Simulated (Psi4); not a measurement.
**CAM-B3LYP/6-31G(d) (spherical functions, sweep point 8) run of SF2 (SMILES FSF)**

Aim: the vertical singlet–triplet gap of SF2 at CAM-B3LYP/6-31G* (spherical functions, sweep point 8), from 2 runs. 

The calculation is run with Psi4 1.11.

2 further runs of the same task are left out: 2 set aside as unsound or not needed.

**Experimental background.**

Sulfur difluoride (SF$_2$), free molecule

Sulfur difluoride is a bent triatomic molecule with a singlet ground state, $\tilde{X}\,^1A_1$ [5]. The data below refer to the gas, except for one set of vibrational frequencies measured in a matrix.

Microwave spectroscopy gives an S–F bond length of $1.5921$ Å and an F–S–F angle of $98.20^\circ$, as compiled in a reference work [2]. A second compilation lists $158.8$ pm and $98^\circ$ [1]. The two lengths differ by about $0.4$ pm, while the angles agree to the nearest degree.

The electric dipole moment is tabulated as $3.50 \times 10^{-30}$ C m [3] and as $1.05$ D [4], which are the same value to the precision quoted.

For the vibrational fundamentals of the ground state, a compilation of gas-phase spectroscopy gives $840$ cm$^{-1}$ for the symmetric stretch $\nu_1$, $357$ cm$^{-1}$ for the bend $\nu_2$ and $809$ cm$^{-1}$ for the antisymmetric stretch $\nu_3$ [7]. Later high-resolution work on the gas places $\nu_3$ a few wavenumbers higher. Compiled values for the matrix-isolated molecule are $825.4$, $357.5$ and $799.2$ cm$^{-1}$ in the same order [6]. The matrix values of the two stretches are thus lower by about $15$ and $10$ cm$^{-1}$, whereas the bend is almost unchanged. Anharmonicity puts the observed stretching fundamentals below the corresponding harmonic frequencies, by roughly $10$ cm$^{-1}$.

Three $5p$ Rydberg states have been observed by mass-selective (3+1) resonance-enhanced multiphoton ionization of $^{32}$SF$_2$, made by a pulsed discharge through SF$_6$ and argon in a molecular beam [5]. Their 0–0 band origins, given as three-photon energies above the vibrationless level of the ground state, are $71837$ cm$^{-1}$ for $\tilde{K}(5p_1)$, $72134$ cm$^{-1}$ for $\tilde{L}(5p_2)$ and $72336$ cm$^{-1}$ for $\tilde{M}(5p_3)$ [5]. These are energies between vibrational levels, and neither vertical excitation energies nor maxima of one-photon absorption. The symmetric S–F stretch, read from the band intervals of each progression, is $915$ cm$^{-1}$ in $\tilde{K}$, $912$ cm$^{-1}$ in $\tilde{L}$ and $926$ cm$^{-1}$ in $\tilde{M}$ [5]. These three frequencies describe the excited states and are to be compared with calculations on those states, not on the ground state.

Sources

[1] a printed reference work, on bonding and geometry of period 3 fluorides
[2] a printed reference work, on gas-phase molecular structures of inorganic molecules
[3] a printed reference work, on dipole and quadrupole moments of gas molecules
[4] a printed reference work, on electric dipole moments of small molecules
[5] "Observation of the 5p Rydberg states of sulfur difluoride radical by resonance-enhanced multiphoton ionization spectroscopy" (2008, arXiv:0808.1200)
[6] a printed reference work, on vibrational frequencies of triatomic metal halide molecules
[7] a printed reference work, on vibrational frequencies of triatomic metal halides

The runs below aren't set against these values.

## Step 1: The system as given

SF2: 3 atoms, total charge 0, spin state singlet. SMILES: `FSF`. The coordinates come from a PBE0-D4/def2-TZVP relaxation.

Bond lengths: F1–S2 1.590 Å, S2–F3 1.590 Å. Angles: F1–S2–F3 98.6°.

## Step 2: A single-point energy at CAM-B3LYP/6-31G(d) (spherical functions, sweep point 8)

File f2s.in:

```
memory 1.6 GB

molecule molecule1 {
  0 1
  F      0.440140     1.116450     0.365400
  S     -0.601990     0.126530    -0.315250
  F      0.161840    -1.242970    -0.050150
  symmetry c1
}

set {
  basis 6-31G*
  puream true
  scf_type pk
  dft_radial_points 99
  dft_spherical_points 590
}

energy('cam-b3lyp')
```

On the command line:

```sh
$ psi4 f2s.in f2s.out -n 1
```

f2s.out:

```text
[...]
  Running in c1 symmetry.
[...]
  Nuclear repulsion =  113.601141047721853
[...]
  Multiplicity = 1
[...]
  Nalpha       = 17
  Nbeta        = 17
[...]
    Number of basis functions: 46
[...]
   @RKS iter   1:  -597.70102854133199   -2.08921e-01   7.61794e-03 DIIS/ADIIS
[...]
   @RKS iter   7:  -597.74294564978027   -1.05483e-08   4.33688e-07 DIIS
[...]
    Orbital Energies [Eh]
    ---------------------
    Doubly Occupied:
       1A    -89.078157     2A    -24.801461     3A    -24.801434
       4A     -8.138430     5A     -6.108091     6A     -6.103273
       7A     -6.087973     8A     -1.337418     9A     -1.293322
      10A     -0.808386    11A     -0.624262    12A     -0.585322
      13A     -0.568274    14A     -0.515759    15A     -0.500089
      16A     -0.483232    17A     -0.305484
[...]
  @RKS Final Energy:  -597.74294564978027
   => Energetics <=
    Nuclear Repulsion Energy =            113.6011410477218533
    One-Electron Energy =               -1054.0436490429997320
    Two-Electron Energy =                 377.9804222111019385
    DFT Exchange-Correlation Energy =     -35.2808598656042705
    Empirical Dispersion Energy =           0.0000000000000000
    VV10 Nonlocal Energy =                  0.0000000000000000
    Total Energy =                       -597.7429456497802676
[...]
 Multipole Moments:
 ------------------------------------------------------------------------------------
     Multipole            Electronic (a.u.)      Nuclear  (a.u.)        Total (a.u.)
 ------------------------------------------------------------------------------------
 L = 1.  Multiply by 2.5417464519 to convert [e a0] to [Debye]
 Dipole X            :          0.4299709           -0.8932284           -0.4632575
 Dipole Y            :         -0.0804603            0.1671378            0.0866775
 Dipole Z            :         -0.0000000            0.0000000           -0.0000000
 Magnitude           :                                                    0.4712966
[...]
```

It took 5.4 s on 1 thread of Intel Xeon at 2.70GHz, shared host; peak memory 0.42 GiB.

## Step 3: The triplet, same level

File job.dat:

```
memory 1600 MB

molecule {
  0 3
  F      0.440140     1.116450     0.365400
  S     -0.601990     0.126530    -0.315250
  F      0.161840    -1.242970    -0.050150
  symmetry c1
}

set {
  basis 6-31G*
  reference uks
  puream true
  scf_type pk
  dft_radial_points 99
  dft_spherical_points 590
  maxiter 100
}

energy('cam-b3lyp')
```

On the command line:

```sh
$ psi4 -n 1 job.dat job.out
```

job.out:

```text
[...]
  Running in c1 symmetry.
[...]
  Nuclear repulsion =  113.601141047721853
[...]
  Multiplicity = 3
[...]
  Nalpha       = 18
  Nbeta        = 16
[...]
    Number of basis functions: 46
[...]
   @UKS iter   1:  -597.58921794430944   -9.71105e-02   8.13070e-03 ADIIS/DIIS
[...]
   @UKS iter   8:  -597.63959194094423   -4.53789e-08   8.94177e-07 DIIS
[...]
   @S^2 Observed:                2.004808223E+00
[...]
    Orbital Energies [Eh]
    ---------------------
    Alpha Occupied:
       1A    -89.099851     2A    -24.802278     3A    -24.802243
       4A     -8.156426     5A     -6.121611     6A     -6.119673
       7A     -6.118375     8A     -1.348721     9A     -1.302749
      10A     -0.839662    11A     -0.642984    12A     -0.595611
      13A     -0.595192    14A     -0.532976    15A     -0.507887
      16A     -0.503425    17A     -0.358053    18A     -0.202413
    Alpha Virtual:
      19A      0.023811    20A      0.292227    21A      0.350084
      22A      0.375348    23A      0.385040    24A      0.686402
      25A      0.697510    26A      0.705484    27A      0.832245
[...]
  @UKS Final Energy:  -597.63959194094423
   => Energetics <=
    Nuclear Repulsion Energy =            113.6011410477218533
    One-Electron Energy =               -1053.7476730508012679
    Two-Electron Energy =                 377.7920807015410674
    DFT Exchange-Correlation Energy =     -35.2851406394059097
    Empirical Dispersion Energy =           0.0000000000000000
    VV10 Nonlocal Energy =                  0.0000000000000000
    Total Energy =                       -597.6395919409442286
[...]
 Multipole Moments:
 ------------------------------------------------------------------------------------
     Multipole            Electronic (a.u.)      Nuclear  (a.u.)        Total (a.u.)
 ------------------------------------------------------------------------------------
 L = 1.  Multiply by 2.5417464519 to convert [e a0] to [Debye]
 Dipole X            :          0.6268813           -0.8932284           -0.2663471
 Dipole Y            :         -0.1173556            0.1671378            0.0497822
 Dipole Z            :         -0.0000000            0.0000000           -0.0000000
 Magnitude           :                                                    0.2709595
[...]
```

Run time: 6.9 s. Hardware: 1 thread of Intel Xeon at 2.70GHz, shared host; peak memory 0.42 GiB.

## Step 4: Summary of results

Level: CAM-B3LYP/6-31G* (spherical functions, sweep point 8).

```
                                        quantity          value
                           singlet: total energy  -597.74295 Eh
                          singlet: dipole moment         1.20 D
                            singlet: HOMO energy       -8.31 eV
                            singlet: LUMO energy        0.03 eV
                          singlet: HOMO–LUMO gap        8.34 eV
                           triplet: total energy  -597.63959 Eh
                          triplet: dipole moment         0.69 D
     triplet: HOMO energy (highest over α and β)       -5.51 eV
      triplet: LUMO energy (lowest over α and β)       -2.80 eV
                                   triplet: ⟨S²⟩          2.005
vertical energy of the triplet above the singlet       2.812 eV
```

What this shows: At this shape the triplet lies 2.81 eV (271 kJ/mol) above the singlet.
